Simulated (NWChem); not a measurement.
# S2 (sulfur dimer) at U-wB97X/cc-pVDZ (density fitting with weigend coulomb fitting)

What is the vertical ionisation energy of S2 (sulfur dimer) at U-wB97X/cc-pVDZ (density fitting with weigend coulomb fitting)? 

The results are computed with NWChem 7.3.0.

3 further runs of the same task are left out: 3 set aside as unsound or not needed.

**Experimental background.**

Reference works put the equilibrium bond length of gaseous S₂ at 1.889 Å [7] and, rounded, 1.89 Å [8]. The harmonic stretching constant is 725.68 cm⁻¹ for ³²S₂ [7], with 725.6 cm⁻¹ also tabulated [8]; both are harmonic constants, not observed fundamentals. For dissociation into two sulfur atoms, compilations give 102.6 kcal/mol at 298 K [4], a figure that recurs as the S–S bond energy [5], and a D₀ of 4.38 eV [6]. D₀ is counted from the lowest vibrational level to ground-state atoms. A well depth calculated without spin-orbit coupling should therefore exceed it by about 0.09 eV, half from zero-point energy and half from the spin-orbit splitting of the atoms. The compiled enthalpy of formation of the gas is 30.80 ± 0.2 kcal/mol at 0 K [1] and 31.02 kcal/mol at 298.15 K, the latter relative to rhombic sulfur [2]; a third table has 129.03 kJ/mol [3], which falls between them. These enthalpies involve the solid element as well as the molecule, so the dissociation energy is the more direct comparison for a molecular calculation.

The first ionisation energy is compiled as 9.36 eV [9] and 9.4 eV [8], while a photoelectron value of 9.38 eV is quoted from earlier work [10]. The compiled electron affinity is 1.66 eV [11]. Double ionisation was measured by electron-ion coincidence spectroscopy on an effusive vapour from heated HgS, with ion selection used to exclude mercury contamination [10]. Spectra taken at photon energies of 40.81 and 90 eV were very similar and place vertical double ionisation at 27.3 ± 0.8 eV, leading to the ¹Σg⁺ state formed by removing the two outermost πg electrons [10]. By comparison with calculations, the next two dication states were assigned as 1 ³Σu⁺, a weak shoulder with an energy of 28.8 ± 0.8 eV, and 1 ³Δu, a stronger peak near 30.0 ± 0.8 eV [10]. In the charge-separated channel, which yields S⁺ + S⁺, the most prominent feature lies at 30.9 ± 0.8 eV and was identified as 1 ³Πg [10]. The error ranges of neighbouring dication states overlap.

Sources

[1] a printed reference work, on enthalpies of formation of small gas molecules
[2] a printed reference work, on heats and free energies of formation of compounds
[3] a printed reference work, on thermochemical and exergy tables of inorganic chemicals
[4] a printed reference work, on bond dissociation energies of gaseous molecules
[5] a printed reference work, on lone pairs, electronegativity and diatomic bond energies
[6] a printed reference work, on spectroscopic constants of diatomic molecules
[7] a printed reference work, on spectroscopic constants of diatomic molecules
[8] a printed reference work, on atomic polarizabilities and spectroscopic constants of diatomic molecules
[9] a printed reference work, on ionic radii, ionisation potentials and electron affinities
[10] "An experimental and theoretical characterization of the electronic structure of doubly ionised disulfur" (2022, doi:10.1038/s41598-022-16327-8)
[11] a printed reference work, on molecular dipole moments, polarizabilities and electron affinities

This is context; the session makes no direct comparison.

### 1 The structure to begin with

The species is S2 (2 atoms), meant as a triplet with charge 0. SMILES: `S=S`. Geometry: the measured bond length.

Bond lengths: S1–S2 1.889 Å.

### 2 The energy at U-wB97X/cc-pVDZ (density fitting with weigend coulomb fitting)

Contents of s2.nw:

```
echo
start s2
memory 2200 mb
geometry units angstrom noautosym nocenter noautoz
S     0.000000    0.000000    0.000000
S     0.000000    0.000000    1.889200
end
basis spherical bse
S library cc-pVDZ
end
basis "cd basis" spherical
S library "weigend coulomb fitting"
end
dft
xc wb97x
mult 3
grid fine
convergence energy 1e-08
maxiter 100
mulliken
noprint "final vectors analysis"
end
task dft energy
```

Launch:

```console
nwchem s2.nw > s2.out
```

The log of the run (excerpt; [...] marks lines left out):

```text
[...]
          Wavefunction type:  spin polarized.
          No. of atoms     :     2
          No. of electrons :    32
[...]
          Charge           :     0
          Spin multiplicity:     3
[...]
          AO basis - number of functions:    36
[...]
              XC Information
              --------------
                       wb97x  Method XC Functional
                     Hartree-Fock (Exact) Exchange  1.000
                         wb97x Exchange Functional  1.000
                      wb97x Correlation Functional  1.000
[...]
 d= 0,ls=0.0,diis     1   -796.3341344766 -8.68D+02  6.81D-03  5.13D-02     1.3
[...]
 d= 0,ls=0.0,diis     8   -796.3577934277 -7.10D-10  1.50D-07  9.36D-12     8.4
[...]
         Total DFT energy =     -796.357793427690
      One electron energy =    -1242.130020437008
           Coulomb energy =      425.410316838627
    Exchange-Corr. energy =      -51.345360496217
 Nuclear repulsion energy =       71.707270666908
[...]
      Total Density - Mulliken Population Analysis
     ---------------------------------------------
    Atom       Charge   Shell Charges
 -----------   ------   -------------------------------------------------------
    1 S   16    16.00   2.00  2.02  0.96  0.92  6.01  2.28  1.72  0.09
    2 S   16    16.00   2.00  2.02  0.96  0.92  6.01  2.28  1.72  0.09
[...]
      <S2> =      2.0095 (Exact =     2.0000)
[...]
```

Run time: 9 s. Hardware: 1 thread of AMD EPYC 7R13 (Zen 3), shared host; peak memory 0.11 GiB.

### 3 The doublet cation

Contents of s2.nw:

```
start s2
title "S2 energy"
memory total 2200 mb
charge 1
geometry units angstrom noautosym nocenter noautoz
   S     0.000000    0.000000    0.000000
   S     0.000000    0.000000    1.889200
end
basis spherical bse
   * library cc-pVDZ
end
basis "cd basis" spherical
   * library "weigend coulomb fitting"
end
dft
   xc wb97x
   mult 2
   grid fine
   convergence energy 1e-08
   iterations 100
   mulliken
   noprint "final vectors analysis"
end
task dft
```

Launch:

```console
nwchem s2.nw > s2.out
```

The log of the run (excerpt; [...] marks lines left out):

```text
[...]
          Wavefunction type:  spin polarized.
          No. of atoms     :     2
          No. of electrons :    31
[...]
          Charge           :     1
          Spin multiplicity:     2
[...]
          AO basis - number of functions:    36
[...]
              XC Information
              --------------
                       wb97x  Method XC Functional
                     Hartree-Fock (Exact) Exchange  1.000
                         wb97x Exchange Functional  1.000
                      wb97x Correlation Functional  1.000
[...]
 d= 0,ls=0.0,diis     1   -795.9609153529 -8.68D+02  6.08D-03  1.77D-01     1.4
[...]
 d= 0,ls=0.0,diis     7   -795.9966614513 -6.54D-09  2.56D-07  3.90D-11     7.8
[...]
         Total DFT energy =     -795.996661451280
      One electron energy =    -1231.966583454189
           Coulomb energy =      415.232818018564
    Exchange-Corr. energy =      -50.970166682563
 Nuclear repulsion energy =       71.707270666908
[...]
      Total Density - Mulliken Population Analysis
     ---------------------------------------------
    Atom       Charge   Shell Charges
 -----------   ------   -------------------------------------------------------
    1 S   16    15.50   2.00  2.02  1.05  0.84  6.01  2.17  1.31  0.10
    2 S   16    15.50   2.00  2.02  1.05  0.84  6.01  2.17  1.31  0.10
[...]
      <S2> =      0.7548 (Exact =     0.7500)
[...]
```

Run time: 8.7 s. Hardware: 1 thread of AMD EPYC 7R13 (Zen 3), shared host; peak memory 0.11 GiB.

### 4 Outcome

Level: U-wB97X/cc-pVDZ (density fitting with weigend coulomb fitting).

```
                                          quantity          value
                          triplet S2: total energy  -796.35779 Eh
                         triplet S2: dipole moment         0.00 D
                                  triplet S2: ⟨S²⟩          2.010
                      doublet cation: total energy  -795.99666 Eh
                              doublet cation: ⟨S²⟩          0.755
vertical ionisation energy (to the doublet cation)       9.827 eV
```

What this shows: Removing an electron at fixed nuclei costs 9.83 eV (948 kJ/mol).
